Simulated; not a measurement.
# SO (triplet): geometry and frequencies at several levels, part 1 of 2

Aim: geometry and frequencies at several levels, for SO (triplet), with the cost of each level. Spin multiplicity 3.

Computed with an electronic-structure code (the levels named in each step, unless a step's input says otherwise).

**The experiment to reproduce.**

Sulphur monoxide is a diatomic radical with a X ³Σ⁻ ground state. The ground-state values below come from millimetre-wave to terahertz rotational spectroscopy of the gas at room temperature, the radical being made in a DC discharge [1]. Their uncertainties are one standard deviation.

The rotational constant B of the ground vibrational level is 21523.55568 ± 0.00026 MHz for ³²S¹⁶O, 21102.73094 ± 0.00043 MHz for ³⁴S¹⁶O, 20677.80826 ± 0.00076 MHz for ³²S¹⁷O and 19929.27860 ± 0.00042 MHz for ³²S¹⁸O [1]. Zero-point vibration places B for the main species roughly 0.4% below the equilibrium constant, a difference far larger than the experimental error.

The electron spin-spin constant λ, equal to half the zero-field splitting parameter D, is 158254.386 ± 0.008 MHz (about 5.3 cm⁻¹) in ³²S¹⁶O and 158236.11 ± 0.04 MHz in ³²S¹⁸O [1]. For ¹⁷O in ³²S¹⁷O, the hyperfine structure gives a Fermi contact constant b_F of −39.784 ± 0.017 MHz, a dipolar constant c of 95.359 ± 0.030 MHz and a quadrupole coupling eQq of −3.737 ± 0.078 MHz [1].

Excited states of ³²S¹⁶O were measured by Fourier-transform ultraviolet absorption in a microwave discharge seeded with SO₂ [2]. The term energies of single vibrational levels, counted from the minimum of the ground-state potential, are 39491.262 ± 0.027 cm⁻¹ for A ³Π (v=2), 44954.26 ± 0.16 cm⁻¹ for B ³Σ⁻ (v=5) and 45420.583 ± 0.079 cm⁻¹ for C ³Π (v=1) [2]. They are therefore neither equilibrium term energies nor transition energies from the lowest level. The rotational constants of the same levels are 0.56824 ± 0.00010, 0.4738 ± 0.0005 and 0.56302 ± 0.00024 cm⁻¹ respectively [2].

The spin-orbit constant is 155.416 ± 0.016 cm⁻¹ in A (v=2) and −181.858 ± 0.092 cm⁻¹ in C (v=1), while λ is 3.051 ± 0.012 cm⁻¹ in B (v=8) [2]. The constants given for the B and C levels are deperturbed: the effect of interactions between levels has been removed through a model [2].

Morse potentials give equilibrium bond lengths of 1.77526 ± 0.00005 Å for the B state, valid up to v=14, and 1.65708 ± 0.00006 Å for the C state, valid up to v=4 [2]. Both lengths depend on the assumed form of the curve.

A further absorption band has been tentatively assigned to a ¹Π upper state. Under that assumption the state has an equilibrium term energy of 55397 ± 5 cm⁻¹, a harmonic wavenumber of 1321 ± 5 cm⁻¹ and an equilibrium rotational constant of 0.766 ± 0.010 cm⁻¹ [2]. These three constants stand or fall with the assignment.

Sources

[1] "Rare isotopic species of sulphur monoxide: the rotational spectrum in the THz region" (2015, arXiv:1509.06566)
[2] "Ultraviolet photoabsorption in the $B\,{}^3{\Sigma}^- - X\,{}^3{\Sigma}^-$ and $C\,{}^3{\Pi} - X\,{}^3{\Sigma}^-$ band systems of SO sulphur isotopologues" (2023, arXiv:2301.05230)

Compared below:

From a printed reference work, textbook, for the gas of OS: dipole moment 1.55 D.

The runs below are set against these values where they give the same quantity.

### 1 The structure to begin with

Bond lengths: O1–S2 1.467 Å.

As a file:

```xyz
2

O     0.0000    0.0000    0.0000
S     0.0000    0.0000    1.4672
```

### 2 A rough first relaxation, PBE-D4/def2-SVP

This run stands in another session on the same molecule. It ended at:

```xyz
2

O     0.0000    0.0000   -0.0309
S     0.0000    0.0000    1.4981
```

### 3 Relaxation, PBE0-D4/def2-TZVPP

This run stands in another session on the same molecule. It ended at:

```xyz
2

O     0.0000    0.0000   -0.0061
S     0.0000    0.0000    1.4733
```

### 4 Frequencies, PBE0-D4/def2-TZVPP

Input file input.yaml:

```yaml
crystal:
  periodic: [false, false, false]
  atoms:
    - { symbol: O, position_ang: [0.0, 0.0, -0.00606285] }
    - { symbol: S, position_ang: [0.0, 0.0, 1.47331285] }
magnetization:
  spin_polarized: true
  initial_magnetization: 2
basis:
  gaussian: { orbitals: def2-TZVPP }
hamiltonian:
  xc: pbe0
  dispersion: d4
phonons: {}
```

Run with:

```bash
$ dft run input.yaml --threads 2 --pin off --max-ram 5120MiB --backend cpu --events-out ev --progress --plain --runs-dir out
```

Output, cut to the lines that bear on the results:

```text
Warning: RAYON_NUM_THREADS=2 ignored (pool sized by the plan → 2); use --threads N
[...]
Functional definition: PBE0
[...]
466 factors; their error is unknown
[...]
mean field -12876.25178083 eV, -473.1935251087 hartree, gradient 2.7e-5 eV, S^2 2.010969; 0 other end points of the search recorded, 0 dependent functions left out
[...]
reference -12876.25179745 eV, -473.1935257195 hartree; 13, 11 occupied and 60, 62 virtual orbitals, 466 factors
[...]
466 factors; their error is unknown
mean field -12876.25178084 eV, -473.1935251088 hartree, gradient 1.5e-7 eV, S^2 2.010969; 0 other end points of the search recorded, 0 dependent functions left out
[...]
reference -12876.25179746 eV, -473.1935257195 hartree; 13, 11 occupied and 60, 62 virtual orbitals, 466 factors
[...]
466 factors; their error is unknown
mean field -12876.25178084 eV, -473.1935251088 hartree, gradient 1.5e-7 eV, S^2 2.010969; 0 other end points of the search recorded, 0 dependent functions left out
[...]
reference -12876.25179746 eV, -473.1935257195 hartree; 13, 11 occupied and 60, 62 virtual orbitals, 466 factors
[...]
466 factors; their error is unknown
[...]
mean field -12876.25178084 eV, -473.1935251088 hartree, gradient 1.5e-7 eV, S^2 2.010969; 0 other end points of the search recorded, 0 dependent functions left out
[...]
reference -12876.25179746 eV, -473.1935257195 hartree; 13, 11 occupied and 60, 62 virtual orbitals, 466 factors
[...]
466 factors; their error is unknown
[...]
reference -12876.25179746 eV, -473.1935257195 hartree; 13, 11 occupied and 60, 62 virtual orbitals, 466 factors
[...]
466 factors; their error is unknown
mean field -12876.25178084 eV, -473.1935251088 hartree, gradient 1.5e-7 eV, S^2 2.010969; 0 other end points of the search recorded, 0 dependent functions left out
[...]
reference -12876.25179746 eV, -473.1935257195 hartree; 13, 11 occupied and 60, 62 virtual orbitals, 466 factors
[...]
466 factors; their error is unknown
mean field -12876.25178084 eV, -473.1935251088 hartree, gradient 1.5e-7 eV, S^2 2.010969; 0 other end points of the search recorded, 0 dependent functions left out
[...]
reference -12876.25179746 eV, -473.1935257195 hartree; 13, 11 occupied and 60, 62 virtual orbitals, 466 factors
[...]
466 factors; their error is unknown
[...]
mean field -12876.25160593 eV, -473.1935186811 hartree, gradient 1.4e-6 eV, S^2 2.011007; 0 other end points of the search recorded, 0 dependent functions left out
[...]
reference -12876.25162255 eV, -473.1935192917 hartree; 13, 11 occupied and 60, 62 virtual orbitals, 466 factors
[...]
466 factors; their error is unknown
mean field -12876.25160161 eV, -473.1935185225 hartree, gradient 1.4e-6 eV, S^2 2.010930; 0 other end points of the search recorded, 0 dependent functions left out
[...]
reference -12876.25161824 eV, -473.1935191334 hartree; 13, 11 occupied and 60, 62 virtual orbitals, 466 factors
Total energy: -12876.26658953 eV, -473.1940693182 hartree
Atom 0 at     0.000000     0.000000    -0.006063 Å, force     0.000000     0.000000     0.000034 eV/Å
Atom 1 at     0.000000     0.000000     1.473313 Å, force    -0.000000    -0.000000    -0.000034 eV/Å
Dipole moment:     0.000000     0.000000     0.326795 e Å
Vibrations: 1201.52 cm⁻¹, zero-point energy 0.074485 eV
```

Wall time 7 s (2 threads of Arm Neoverse V1, shared host); peak memory 0.12 GiB.

Harmonic frequencies (cm⁻¹; negative: imaginary): 1202.

### 5 Relaxation, PBE-D4/def2-TZVPP

input.yaml, as its differences from that of step 4:

```diff
@@ -11,4 +11,6 @@
 hamiltonian:
-  xc: pbe0
+  xc: pbe
   dispersion: d4
-phonons: {}
+relax:
+  f_tol: 0.002
+  max_steps: 150
```

Run with:

```bash
$ dft run input.yaml --threads 2 --pin off --max-ram 5120MiB --backend cpu --events-out ev --progress --plain --runs-dir out
```

Output, cut to the lines that bear on the results:

```text
Warning: RAYON_NUM_THREADS=2 ignored (pool sized by the plan → 2); use --threads N
[...]
Functional definition: PBE
[...]
435 factors; their error is unknown
[...]
mean field -12875.65029740 eV, -473.1714210001 hartree, gradient 9.7e-6 eV, S^2 2.004520; 0 other end points of the search recorded, 0 dependent functions left out
[...]
reference -12875.65031940 eV, -473.1714218087 hartree; 13, 11 occupied and 60, 62 virtual orbitals, 435 factors
relax step   1: F+E_penalty+E_count = -12875.66841560 eV  Δ(F+E_penalty+E_count) = +0.000e0 eV  max|allowed force component| = 1.353e0 eV/Å  Δτ_max = 0.0000 Å  (27 SCF iters, accepted)
[...]
relax step   4: F+E_penalty+E_count = -12875.68547743 eV  Δ(F+E_penalty+E_count) = -1.819e-5 eV  max|allowed force component| = 5.561e-3 eV/Å  Δτ_max = 0.0005 Å  (21 SCF iters, accepted)
[...]
relax step   5: F+E_penalty+E_count = -12875.68547775 eV  Δ(F+E_penalty+E_count) = -3.190e-7 eV  max|allowed force component| = 1.518e-6 eV/Å  Δτ_max = 0.0001 Å  (19 SCF iters, accepted)
435 factors; their error is unknown
mean field -12875.66737829 eV, -473.1720487112 hartree, gradient 1.5e-5 eV, S^2 2.004631; 1 other end points of the search recorded, 0 dependent functions left out
[...]
reference -12875.66740024 eV, -473.1720495180 hartree; 13, 11 occupied and 60, 62 virtual orbitals, 435 factors
Total energy: -12875.68549971 eV, -473.1727146611 hartree
Atom 0 at    -0.000000    -0.000000    -0.019002 Å, force    -0.000000     0.000000    -0.000002 eV/Å
Atom 1 at     0.000000     0.000000     1.486252 Å, force     0.000000     0.000000     0.000002 eV/Å
Dipole moment:    -0.000000    -0.000000     0.308081 e Å
```

It took 3.7 s on 2 threads of Arm Neoverse V1, shared host; peak memory 0.11 GiB.

Step by step:

| step | energy from step 1 (eV) | largest force component (eV/Å) |
| --- | --- | --- |
| 1 | 0.0000 | 1.3535 |
| 2 | -0.0114 | 0.7608 |
| 3 | -0.0170 | 0.0424 |
| 4 | -0.0171 | 0.0056 |
| 5 | -0.0171 | 0.0000 |

Step 1 is the start.

Before: Bond lengths: O1–S2 1.479 Å.

After: Bond lengths: O1–S2 1.505 Å.

### 6 Frequencies, PBE-D4/def2-TZVPP

Input file input.yaml:

```yaml
crystal:
  periodic: [false, false, false]
  atoms:
    - { symbol: O, position_ang: [0.0, 0.0, -0.01900229] }
    - { symbol: S, position_ang: [0.0, 0.0, 1.48625229] }
magnetization:
  spin_polarized: true
  initial_magnetization: 2
basis:
  gaussian: { orbitals: def2-TZVPP }
hamiltonian:
  xc: pbe
  dispersion: d4
phonons: {}
```

Run with:

```bash
$ dft run input.yaml --threads 2 --pin off --max-ram 5120MiB --backend cpu --events-out ev --progress --plain --runs-dir out
```

Output, cut to the lines that bear on the results:

```text
Warning: RAYON_NUM_THREADS=2 ignored (pool sized by the plan → 2); use --threads N
[...]
Functional definition: PBE
[...]
435 factors; their error is unknown
[...]
mean field -12875.66737829 eV, -473.1720487112 hartree, gradient 5.8e-6 eV, S^2 2.004631; 0 other end points of the search recorded, 0 dependent functions left out
[...]
reference -12875.66740024 eV, -473.1720495180 hartree; 13, 11 occupied and 60, 62 virtual orbitals, 435 factors
[...]
435 factors; their error is unknown
mean field -12875.66737829 eV, -473.1720487112 hartree, gradient 1.8e-7 eV, S^2 2.004631; 0 other end points of the search recorded, 0 dependent functions left out
[...]
reference -12875.66740024 eV, -473.1720495181 hartree; 13, 11 occupied and 60, 62 virtual orbitals, 435 factors
[...]
435 factors; their error is unknown
[...]
reference -12875.66740024 eV, -473.1720495181 hartree; 13, 11 occupied and 60, 62 virtual orbitals, 435 factors
[...]
435 factors; their error is unknown
[...]
mean field -12875.66722978 eV, -473.1720432537 hartree, gradient 2.5e-6 eV, S^2 2.004641; 0 other end points of the search recorded, 0 dependent functions left out
[...]
reference -12875.66725173 eV, -473.1720440604 hartree; 13, 11 occupied and 60, 62 virtual orbitals, 435 factors
[...]
435 factors; their error is unknown
mean field -12875.66722462 eV, -473.1720430640 hartree, gradient 2.5e-6 eV, S^2 2.004620; 0 other end points of the search recorded, 0 dependent functions left out
[...]
reference -12875.66724658 eV, -473.1720438710 hartree; 13, 11 occupied and 60, 62 virtual orbitals, 435 factors
Total energy: -12875.68549971 eV, -473.1727146611 hartree
Atom 0 at     0.000000     0.000000    -0.019002 Å, force    -0.000000     0.000000    -0.000001 eV/Å
Atom 1 at     0.000000     0.000000     1.486252 Å, force     0.000000    -0.000000     0.000001 eV/Å
Dipole moment:     0.000000    -0.000000     0.308081 e Å
Vibrations: 1109.89 cm⁻¹, zero-point energy 0.068805 eV
```

It took 6.2 s on 2 threads of Arm Neoverse V1, shared host; peak memory 0.11 GiB.

Harmonic frequencies (cm⁻¹; negative: imaginary): 1110.

### 7 Relaxation, r2SCAN-D4/def2-TZVPP

Input file input.yaml:

```yaml
crystal:
  periodic: [false, false, false]
  atoms:
    - { symbol: O, position_ang: [0.0, 0.0, -0.00606285] }
    - { symbol: S, position_ang: [0.0, 0.0, 1.47331285] }
magnetization:
  spin_polarized: true
  initial_magnetization: 2
basis:
  gaussian: { orbitals: def2-TZVPP }
hamiltonian:
  xc: r2scan
  dispersion: d4
relax:
  f_tol: 0.002
  max_steps: 150
```

Run with:

```bash
$ dft run input.yaml --threads 2 --pin off --max-ram 5120MiB --backend cpu --events-out ev --progress --plain --runs-dir out
```

Output, cut to the lines that bear on the results:

```text
Warning: RAYON_NUM_THREADS=2 ignored (pool sized by the plan → 2); use --threads N
[...]
Functional definition: r2SCAN
[...]
435 factors; their error is unknown
[...]
mean field -12880.58360731 eV, -473.3527167954 hartree, gradient 8.4e-5 eV, S^2 2.011547; 0 other end points of the search recorded, 0 dependent functions left out
[...]
reference -12880.58361407 eV, -473.3527170438 hartree; 13, 11 occupied and 60, 62 virtual orbitals, 435 factors
relax step   1: F+E_penalty+E_count = -12880.58740637 eV  Δ(F+E_penalty+E_count) = +0.000e0 eV  max|allowed force component| = 5.701e-1 eV/Å  Δτ_max = 0.0000 Å  (29 SCF iters, accepted)
[...]
relax step   3: F+E_penalty+E_count = -12880.59036934 eV  Δ(F+E_penalty+E_count) = -9.376e-4 eV  max|allowed force component| = 7.394e-3 eV/Å  Δτ_max = 0.0029 Å  (34 SCF iters, accepted)
[...]
relax step   4: F+E_penalty+E_count = -12880.59036986 eV  Δ(F+E_penalty+E_count) = -5.198e-7 eV  max|allowed force component| = 6.484e-5 eV/Å  Δτ_max = 0.0001 Å  (23 SCF iters, accepted)
435 factors; their error is unknown
mean field -12880.58657206 eV, -473.3528257480 hartree, gradient 2.6e-5 eV, S^2 2.011668; 1 other end points of the search recorded, 0 dependent functions left out
[...]
reference -12880.58657881 eV, -473.3528259962 hartree; 13, 11 occupied and 60, 62 virtual orbitals, 435 factors
Total energy: -12880.59037661 eV, -473.3529655626 hartree
Atom 0 at     0.000000     0.000000    -0.011315 Å, force     0.000000    -0.000000    -0.000065 eV/Å
Atom 1 at    -0.000000    -0.000000     1.478565 Å, force    -0.000000     0.000000     0.000065 eV/Å
Dipole moment:     0.000000     0.000000     0.307809 e Å
```

Run time: 7.1 s. Hardware: 2 threads of Arm Neoverse V1, shared host; peak memory 0.13 GiB.

Relaxation path:

```
step  E - E(step 1) (eV)  largest force component (eV/Å)
   1              0.0000                          0.5701
   2             -0.0020                          0.3179
   3             -0.0030                          0.0074
   4             -0.0030                          0.0001
```

Step 1 is the start.

Before: Bond lengths: O1–S2 1.479 Å.

After: Bond lengths: O1–S2 1.490 Å.

### 8 Frequencies, r2SCAN-D4/def2-TZVPP

Input file input.yaml:

```yaml
crystal:
  periodic: [false, false, false]
  atoms:
    - { symbol: O, position_ang: [0.0, 0.0, -0.01131501] }
    - { symbol: S, position_ang: [0.0, 0.0, 1.47856501] }
magnetization:
  spin_polarized: true
  initial_magnetization: 2
basis:
  gaussian: { orbitals: def2-TZVPP }
hamiltonian:
  xc: r2scan
  dispersion: d4
phonons: {}
```

Run with:

```bash
$ dft run input.yaml --threads 2 --pin off --max-ram 5120MiB --backend cpu --events-out ev --progress --plain --runs-dir out
```

Output, cut to the lines that bear on the results:

```text
Warning: RAYON_NUM_THREADS=2 ignored (pool sized by the plan → 2); use --threads N
[...]
Functional definition: r2SCAN
[...]
435 factors; their error is unknown
[...]
mean field -12880.58657206 eV, -473.3528257480 hartree, gradient 8.1e-5 eV, S^2 2.011668; 0 other end points of the search recorded, 0 dependent functions left out
[...]
reference -12880.58657881 eV, -473.3528259962 hartree; 13, 11 occupied and 60, 62 virtual orbitals, 435 factors
[...]
435 factors; their error is unknown
[...]
mean field -12880.58657206 eV, -473.3528257480 hartree, gradient 1.5e-6 eV, S^2 2.011668; 0 other end points of the search recorded, 0 dependent functions left out
[...]
reference -12880.58657881 eV, -473.3528259962 hartree; 13, 11 occupied and 60, 62 virtual orbitals, 435 factors
[...]
435 factors; their error is unknown
[...]
reference -12880.58657881 eV, -473.3528259962 hartree; 13, 11 occupied and 60, 62 virtual orbitals, 435 factors
[...]
435 factors; their error is unknown
[...]
mean field -12880.58640896 eV, -473.3528197543 hartree, gradient 1.5e-6 eV, S^2 2.011696; 0 other end points of the search recorded, 0 dependent functions left out
[...]
reference -12880.58641571 eV, -473.3528200024 hartree; 13, 11 occupied and 60, 62 virtual orbitals, 435 factors
[...]
435 factors; their error is unknown
mean field -12880.58640644 eV, -473.3528196618 hartree, gradient 1.5e-6 eV, S^2 2.011639; 0 other end points of the search recorded, 0 dependent functions left out
[...]
reference -12880.58641320 eV, -473.3528199100 hartree; 13, 11 occupied and 60, 62 virtual orbitals, 435 factors
Total energy: -12880.59037661 eV, -473.3529655626 hartree
Atom 0 at     0.000000     0.000000    -0.011315 Å, force     0.000000     0.000000    -0.000060 eV/Å
Atom 1 at     0.000000     0.000000     1.478565 Å, force    -0.000000    -0.000000     0.000060 eV/Å
Dipole moment:    -0.000000     0.000000     0.307809 e Å
Vibrations: 1157.65 cm⁻¹, zero-point energy 0.071765 eV
```

Run time: 12 s. Hardware: 2 threads of Arm Neoverse V1, shared host; peak memory 0.13 GiB.

Harmonic frequencies (cm⁻¹; negative: imaginary): 1158.

### 9 Relaxation, B3LYP-D4/def2-TZVPP

Input file input.yaml:

```yaml
crystal:
  periodic: [false, false, false]
  atoms:
    - { symbol: O, position_ang: [0.0, 0.0, -0.00606285] }
    - { symbol: S, position_ang: [0.0, 0.0, 1.47331285] }
magnetization:
  spin_polarized: true
  initial_magnetization: 2
basis:
  gaussian: { orbitals: def2-TZVPP }
hamiltonian:
  xc: { name: B3LYP }
  dispersion: d4
relax:
  f_tol: 0.002
  max_steps: 150
```

Run with:

```bash
$ dft run input.yaml --threads 2 --pin off --max-ram 5120MiB --backend cpu --events-out ev --progress --plain --runs-dir out
```

Output, cut to the lines that bear on the results:

```text
Warning: RAYON_NUM_THREADS=2 ignored (pool sized by the plan → 2); use --threads N
[...]
Functional definition: B3LYP
[...]
447 factors; their error is unknown
[...]
mean field -12882.66370665 eV, -473.4291590364 hartree, gradient 3.0e-5 eV, S^2 2.009191; 0 other end points of the search recorded, 0 dependent functions left out
[...]
reference -12882.66386297 eV, -473.4291647811 hartree; 13, 11 occupied and 60, 62 virtual orbitals, 447 factors
relax step   1: F+E_penalty+E_count = -12882.69361732 eV  Δ(F+E_penalty+E_count) = +0.000e0 eV  max|allowed force component| = 5.584e-1 eV/Å  Δτ_max = 0.0000 Å  (29 SCF iters, accepted)
[...]
relax step   3: F+E_penalty+E_count = -12882.69646708 eV  Δ(F+E_penalty+E_count) = -9.052e-4 eV  max|allowed force component| = 7.223e-3 eV/Å  Δτ_max = 0.0029 Å  (32 SCF iters, accepted)
[...]
relax step   4: F+E_penalty+E_count = -12882.69646757 eV  Δ(F+E_penalty+E_count) = -4.974e-7 eV  max|allowed force component| = 6.694e-5 eV/Å  Δτ_max = 0.0001 Å  (22 SCF iters, accepted)
447 factors; their error is unknown
mean field -12882.66656882 eV, -473.4292642189 hartree, gradient 8.2e-6 eV, S^2 2.009324; 1 other end points of the search recorded, 0 dependent functions left out
[...]
reference -12882.66672521 eV, -473.4292699663 hartree; 13, 11 occupied and 60, 62 virtual orbitals, 447 factors
Total energy: -12882.69662397 eV, -473.4303687254 hartree
Atom 0 at     0.000000     0.000000    -0.011220 Å, force     0.000000    -0.000000    -0.000067 eV/Å
Atom 1 at    -0.000000    -0.000000     1.478470 Å, force    -0.000000     0.000000     0.000067 eV/Å
Dipole moment:    -0.000000     0.000000     0.336962 e Å
```

Wall time 3.8 s (2 threads of Arm Neoverse V1, shared host); peak memory 0.12 GiB.

The steps of the relaxation:

```
step  E - E(step 1) (eV)  largest force component (eV/Å)
   1              0.0000                          0.5584
   2             -0.0019                          0.3120
   3             -0.0028                          0.0072
   4             -0.0029                          0.0001
```

Step 1 is the start.

Before: Bond lengths: O1–S2 1.479 Å.

After: Bond lengths: O1–S2 1.490 Å.

(Continued in part 2 of 2.)
